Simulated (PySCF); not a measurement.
# Br2: fields and orbitals, part 3 of 4

Aim: take Br2 and compute its lowest excited states, pull one bond apart with RHF, UHF and CASSCF, localise its valence orbitals, see where an electron leaves and enters and analyse its density (charges, bond critical points, surface potential).

PySCF 2.14.0; Gaussian basis, gas phase.

**8. Removing and adding an electron (B3LYP/def2-svpd)**

Input file input.py:

```python
import numpy as np
from pyscf import gto, scf, dft
from pyscf.scf import atom_ks, atom_hf
from scipy.linalg import block_diag

def solve(mol, dm0=None, hcore=None):
    mf = (dft.UKS if mol.spin else dft.RKS)(mol, xc='b3lyp')
    mf.grids.level = 3
    mf = mf.density_fit(auxbasis='def2-universal-jkfit')
    mf.conv_tol, mf.max_cycle = 1e-8, 80
    if hcore is not None:
        mf.get_hcore = lambda *args: hcore
    mf.kernel(dm0)
    if not mf.converged:
        mf = mf.newton().run(mf.mo_coeff, mf.mo_occ, max_cycle=30)
    assert mf.converged, 'SCF not converged'
    return mf

mol = gto.M(atom='''
Br     1.14071     0.00000     0.00000
Br    -1.14071     0.00000     0.00000
''', basis='def2-svpd', charge=0, spin=0, verbose=4)
mf = solve(mol)
out = dict(e0=mf.e_tot, dm0=mf.make_rdm1(), c=mf.mo_coeff, occ=mf.mo_occ, eps=mf.mo_energy)
for name, dq, spin in [('cation', 1, 1), ('anion', -1, 1)]:
    ion = mol.copy().set(charge=mol.charge + dq, spin=spin).build()
    mi = solve(ion)
    if spin and dq > 0 and mol.nao < 130:
        c, _, stable, _ = mi.stability(return_status=True)
        if not stable:
            mi = solve(ion, mi.make_rdm1(c, mi.mo_occ))
    print(name, 'vertical energy change / eV', (mi.e_tot - mf.e_tot) * 27.211386)
    out.update({'e_' + name: mi.e_tot, 'dm_' + name: mi.make_rdm1(), 's2_' + name: mi.spin_square()[0], 'eps_' + name: mi.mo_energy, 'occ_' + name: mi.mo_occ})
# spherically averaged free atoms, for the promolecule
atm = atom_ks.get_atm_nrks(mol, xc='b3lyp')
pro = block_diag(*[(atm[a[0]][2] * atm[a[0]][3]) @ atm[a[0]][2].T for a in mol._atom])
np.savez('result.npz', pro=pro, **out)
```

Run with:

```bash
> OMP_NUM_THREADS=1 python input.py
```

Output:

```text
[ENV] PYSCF_TMPDIR <dir>
[ENV] PYSCF_MAX_MEMORY 1650
[INPUT] verbose = 4
[INPUT] num. atoms = 2
[INPUT] num. electrons = 70
[INPUT] charge = 0
[INPUT] spin (= nelec alpha-beta = 2S) = 0
[INPUT] symmetry False subgroup None
[INPUT] Mole.unit = angstrom
[INPUT] Symbol           X                Y                Z      unit          X                Y                Z       unit  Magmom
[INPUT]  1 Br     1.140710000000   0.000000000000   0.000000000000 AA    2.155629487553   0.000000000000   0.000000000000 Bohr   0.0
[INPUT]  2 Br    -1.140710000000   0.000000000000   0.000000000000 AA   -2.155629487553   0.000000000000   0.000000000000 Bohr   0.0

nuclear repulsion = 284.139739012107
number of shells = 30
number of NR pGTOs = 166
number of NR cGTOs = 82
basis = def2-svpd
ecp = {}

******** <class 'pyscf.df.df_jk.DFRKS'> ********
method = DFRKS
initial guess = minao
damping factor = 0
level_shift factor = 0
DIIS = <class 'pyscf.scf.diis.CDIIS'>
diis_start_cycle = 1
diis_space = 8
diis_damp = 0
SCF conv_tol = 1e-08
SCF conv_tol_grad = None
SCF max_cycles = 80
direct_scf = False
XC library pyscf.dft.libxc version 7.0.0
    S. Lehtola, C. Steigemann, M. J.T. Oliveira, and M. A.L. Marques.,  SoftwareX 7, 1–5 (2018)
XC functionals = b3lyp
    P. J. Stephens, F. J. Devlin, C. F. Chabalowski, and M. J. Frisch.,  J. Phys. Chem. 98, 11623 (1994)
radial grids:
    Treutler-Ahlrichs [JCP 102, 346 (1995); DOI:10.1063/1.469408] (M4) radial grids

becke partition: Becke, JCP 88, 2547 (1988); DOI:10.1063/1.454033
pruning grids: <function nwchem_prune at 0x78d27d057600>
grids dens level: 3
symmetrized grids: False
atomic radii adjust function: <function treutler_atomic_radii_adjust at 0x78d27d057ba0>
small_rho_cutoff = 0
Set gradient conv threshold to 0.0001
Initial guess from minao.
tot grids = 40848
******** <class 'pyscf.df.df.DF'> ********
auxbasis = def2-universal-jkfit
init E= -5145.72680036762
[... the frontier-level lines of each cycle are left out ...]
cycle= 1 E= -5147.7294774554  delta_E=   -2  |g|= 0.223  |ddm|= 1.76
cycle= 2 E= -5147.73132960134  delta_E= -0.00185  |g|= 0.177  |ddm|= 0.28
cycle= 3 E= -5147.73489175801  delta_E= -0.00356  |g|= 0.0166  |ddm|= 0.161
cycle= 4 E= -5147.7349621794  delta_E= -7.04e-05  |g|= 0.0055  |ddm|= 0.0254
cycle= 5 E= -5147.73497094451  delta_E= -8.77e-06  |g|= 0.000374  |ddm|= 0.00569
cycle= 6 E= -5147.73497097593  delta_E= -3.14e-08  |g|= 6.73e-05  |ddm|= 0.00075
cycle= 7 E= -5147.7349709771  delta_E= -1.17e-09  |g|= 8.76e-07  |ddm|= 0.000119
Extra cycle  E= -5147.7349709771  delta_E= -1.82e-12  |g|= 7.61e-07  |ddm|= 1.79e-06
converged SCF energy = -5147.7349709771

******** <class 'pyscf.df.df_jk.DFUKS'> ********
method = DFUKS
initial guess = minao
damping factor = 0
level_shift factor = 0
DIIS = <class 'pyscf.scf.diis.CDIIS'>
diis_start_cycle = 1
diis_space = 8
diis_damp = 0
SCF conv_tol = 1e-08
SCF conv_tol_grad = None
SCF max_cycles = 80
direct_scf = False
number electrons alpha = 35  beta = 34
XC library pyscf.dft.libxc version 7.0.0
    S. Lehtola, C. Steigemann, M. J.T. Oliveira, and M. A.L. Marques.,  SoftwareX 7, 1–5 (2018)
XC functionals = b3lyp
    P. J. Stephens, F. J. Devlin, C. F. Chabalowski, and M. J. Frisch.,  J. Phys. Chem. 98, 11623 (1994)
radial grids:
    Treutler-Ahlrichs [JCP 102, 346 (1995); DOI:10.1063/1.469408] (M4) radial grids

becke partition: Becke, JCP 88, 2547 (1988); DOI:10.1063/1.454033
pruning grids: <function nwchem_prune at 0x78d27d057600>
grids dens level: 3
symmetrized grids: False
atomic radii adjust function: <function treutler_atomic_radii_adjust at 0x78d27d057ba0>
small_rho_cutoff = 0
Set gradient conv threshold to 0.0001
tot grids = 40848
******** <class 'pyscf.df.df.DF'> ********
auxbasis = def2-universal-jkfit
init E= -5145.72680036762



cycle= 1 E= -5147.30589923227  delta_E= -1.58  |g|= 0.292  |ddm|= 1.39
cycle= 2 E= -5147.3235397232  delta_E= -0.0176  |g|= 0.267  |ddm|= 0.674
cycle= 3 E= -5147.34384837837  delta_E= -0.0203  |g|= 0.0165  |ddm|= 0.295
cycle= 4 E= -5147.34400582402  delta_E= -0.000157  |g|= 0.00562  |ddm|= 0.041
cycle= 5 E= -5147.34402054659  delta_E= -1.47e-05  |g|= 0.00204  |ddm|= 0.00796
cycle= 6 E= -5147.34402313054  delta_E= -2.58e-06  |g|= 8.14e-05  |ddm|= 0.00236
cycle= 7 E= -5147.3440231384  delta_E= -7.85e-09  |g|= 7.08e-06  |ddm|= 0.000235
Extra cycle  E= -5147.34402313843  delta_E= -3.37e-11  |g|= 3.93e-06  |ddm|= 2.15e-05
converged SCF energy = -5147.34402313843  <S^2> = 0.75229026  2S+1 = 2.002289
uhf_internal: lowest eigs of H = [2.94257267e-07 1.13262888e-01 1.58987113e-01]
<class 'pyscf.df.df_jk.DFUKS'> wavefunction is stable in the internal stability analysis
cation vertical energy change / eV 10.638232543925968

******** <class 'pyscf.df.df_jk.DFUKS'> ********
method = DFUKS
initial guess = minao
damping factor = 0
level_shift factor = 0
DIIS = <class 'pyscf.scf.diis.CDIIS'>
diis_start_cycle = 1
diis_space = 8
diis_damp = 0
SCF conv_tol = 1e-08
SCF conv_tol_grad = None
SCF max_cycles = 80
direct_scf = False
number electrons alpha = 36  beta = 35
XC library pyscf.dft.libxc version 7.0.0
    S. Lehtola, C. Steigemann, M. J.T. Oliveira, and M. A.L. Marques.,  SoftwareX 7, 1–5 (2018)
XC functionals = b3lyp
    P. J. Stephens, F. J. Devlin, C. F. Chabalowski, and M. J. Frisch.,  J. Phys. Chem. 98, 11623 (1994)
radial grids:
    Treutler-Ahlrichs [JCP 102, 346 (1995); DOI:10.1063/1.469408] (M4) radial grids

becke partition: Becke, JCP 88, 2547 (1988); DOI:10.1063/1.454033
pruning grids: <function nwchem_prune at 0x78d27d057600>
grids dens level: 3
symmetrized grids: False
atomic radii adjust function: <function treutler_atomic_radii_adjust at 0x78d27d057ba0>
small_rho_cutoff = 0
Set gradient conv threshold to 0.0001
tot grids = 40848
******** <class 'pyscf.df.df.DF'> ********
auxbasis = def2-universal-jkfit
init E= -5145.72680036762


cycle= 1 E= -5147.76706553184  delta_E= -2.04  |g|= 0.166  |ddm|= 1.31
cycle= 2 E= -5147.77116485603  delta_E= -0.0041  |g|= 0.179  |ddm|= 1.97
cycle= 3 E= -5147.79298005848  delta_E= -0.0218  |g|= 0.0481  |ddm|= 0.965
cycle= 4 E= -5147.79351544502  delta_E= -0.000535  |g|= 0.00411  |ddm|= 0.0745
cycle= 5 E= -5147.7935257813  delta_E= -1.03e-05  |g|= 0.0019  |ddm|= 0.0237
cycle= 6 E= -5147.79352752369  delta_E= -1.74e-06  |g|= 0.000224  |ddm|= 0.00658
cycle= 7 E= -5147.79352757661  delta_E= -5.29e-08  |g|= 2.63e-05  |ddm|= 0.003
cycle= 8 E= -5147.79352757842  delta_E= -1.81e-09  |g|= 6.6e-06  |ddm|= 0.0011
Extra cycle  E= -5147.79352757845  delta_E= -3e-11  |g|= 6.73e-06  |ddm|= 9.31e-05
converged SCF energy = -5147.79352757845  <S^2> = 0.75165718  2S+1 = 2.0016565
anion vertical energy change / eV -1.5934062821490949
Spherically averaged atomic KS for {'Br'}

******** <class 'pyscf.scf.atom_ks.AtomSphAverageRKS'> ********
method = AtomSphAverageRKS
initial guess = vsap
damping factor = 0
level_shift factor = 0
diis_start_cycle = 1
diis_space = 12
SCF conv_tol = 1e-09
SCF conv_tol_grad = None
SCF max_cycles = 50
direct_scf = True
direct_scf_tol = 1e-13
XC library pyscf.dft.libxc version 7.0.0
    S. Lehtola, C. Steigemann, M. J.T. Oliveira, and M. A.L. Marques.,  SoftwareX 7, 1–5 (2018)
XC functionals = b3lyp
    P. J. Stephens, F. J. Devlin, C. F. Chabalowski, and M. J. Frisch.,  J. Phys. Chem. 98, 11623 (1994)
radial grids:
    Treutler-Ahlrichs [JCP 102, 346 (1995); DOI:10.1063/1.469408] (M4) radial grids

becke partition: Becke, JCP 88, 2547 (1988); DOI:10.1063/1.454033
pruning grids: <function nwchem_prune at 0x78d27d057600>
grids dens level: 3
symmetrized grids: False
atomic radii adjust function: <function treutler_atomic_radii_adjust at 0x78d27d057ba0>
User specified grid scheme (100, 434)
small_rho_cutoff = 0
Set gradient conv threshold to 3.16228e-05
tot grids = 22928
init E= -2289.64368579744
cycle= 1 E= -2289.64767455701  delta_E= -0.00399  |g|=    0  |ddm|= 0.289
cycle= 2 E= -2289.64933098133  delta_E= -0.00166  |g|=    0  |ddm|= 0.325
cycle= 3 E= -2289.65395136185  delta_E= -0.00462  |g|=    0  |ddm|= 0.173
cycle= 4 E= -2289.65396280909  delta_E= -1.14e-05  |g|=    0  |ddm|= 0.0335
cycle= 5 E= -2289.65399391633  delta_E= -3.11e-05  |g|=    0  |ddm|= 0.016
cycle= 6 E= -2289.65399398806  delta_E= -7.17e-08  |g|=    0  |ddm|= 0.00219
cycle= 7 E= -2289.6539941871  delta_E= -1.99e-07  |g|=    0  |ddm|= 0.00116
cycle= 8 E= -2289.65399418752  delta_E= -4.21e-10  |g|=    0  |ddm|= 0.000202
Extra cycle  E= -2289.65399418783  delta_E= -3.08e-10  |g|=    0  |ddm|= 0.000167
Atomic HF for atom  Br  converged. SCF energy = -2289.65399418783
```

It took 15 s on 1 thread of AMD EPYC 9R45 (Zen 5), shared host; peak memory 0.33 GiB.

**9. Analysis of result.npz**

Fukui function at fixed geometry.

f⁺ (Hirshfeld-condensed), largest first: Br1 and Br2 (0.50 each); the vertical electron affinity is 1.59 eV. Orbital relaxation makes it negative in places (0.12 e in all).

```
atom     f⁺  charge
 Br1  +0.50    0.00
 Br2  +0.50    0.00
```

[end of part 3 of 4]
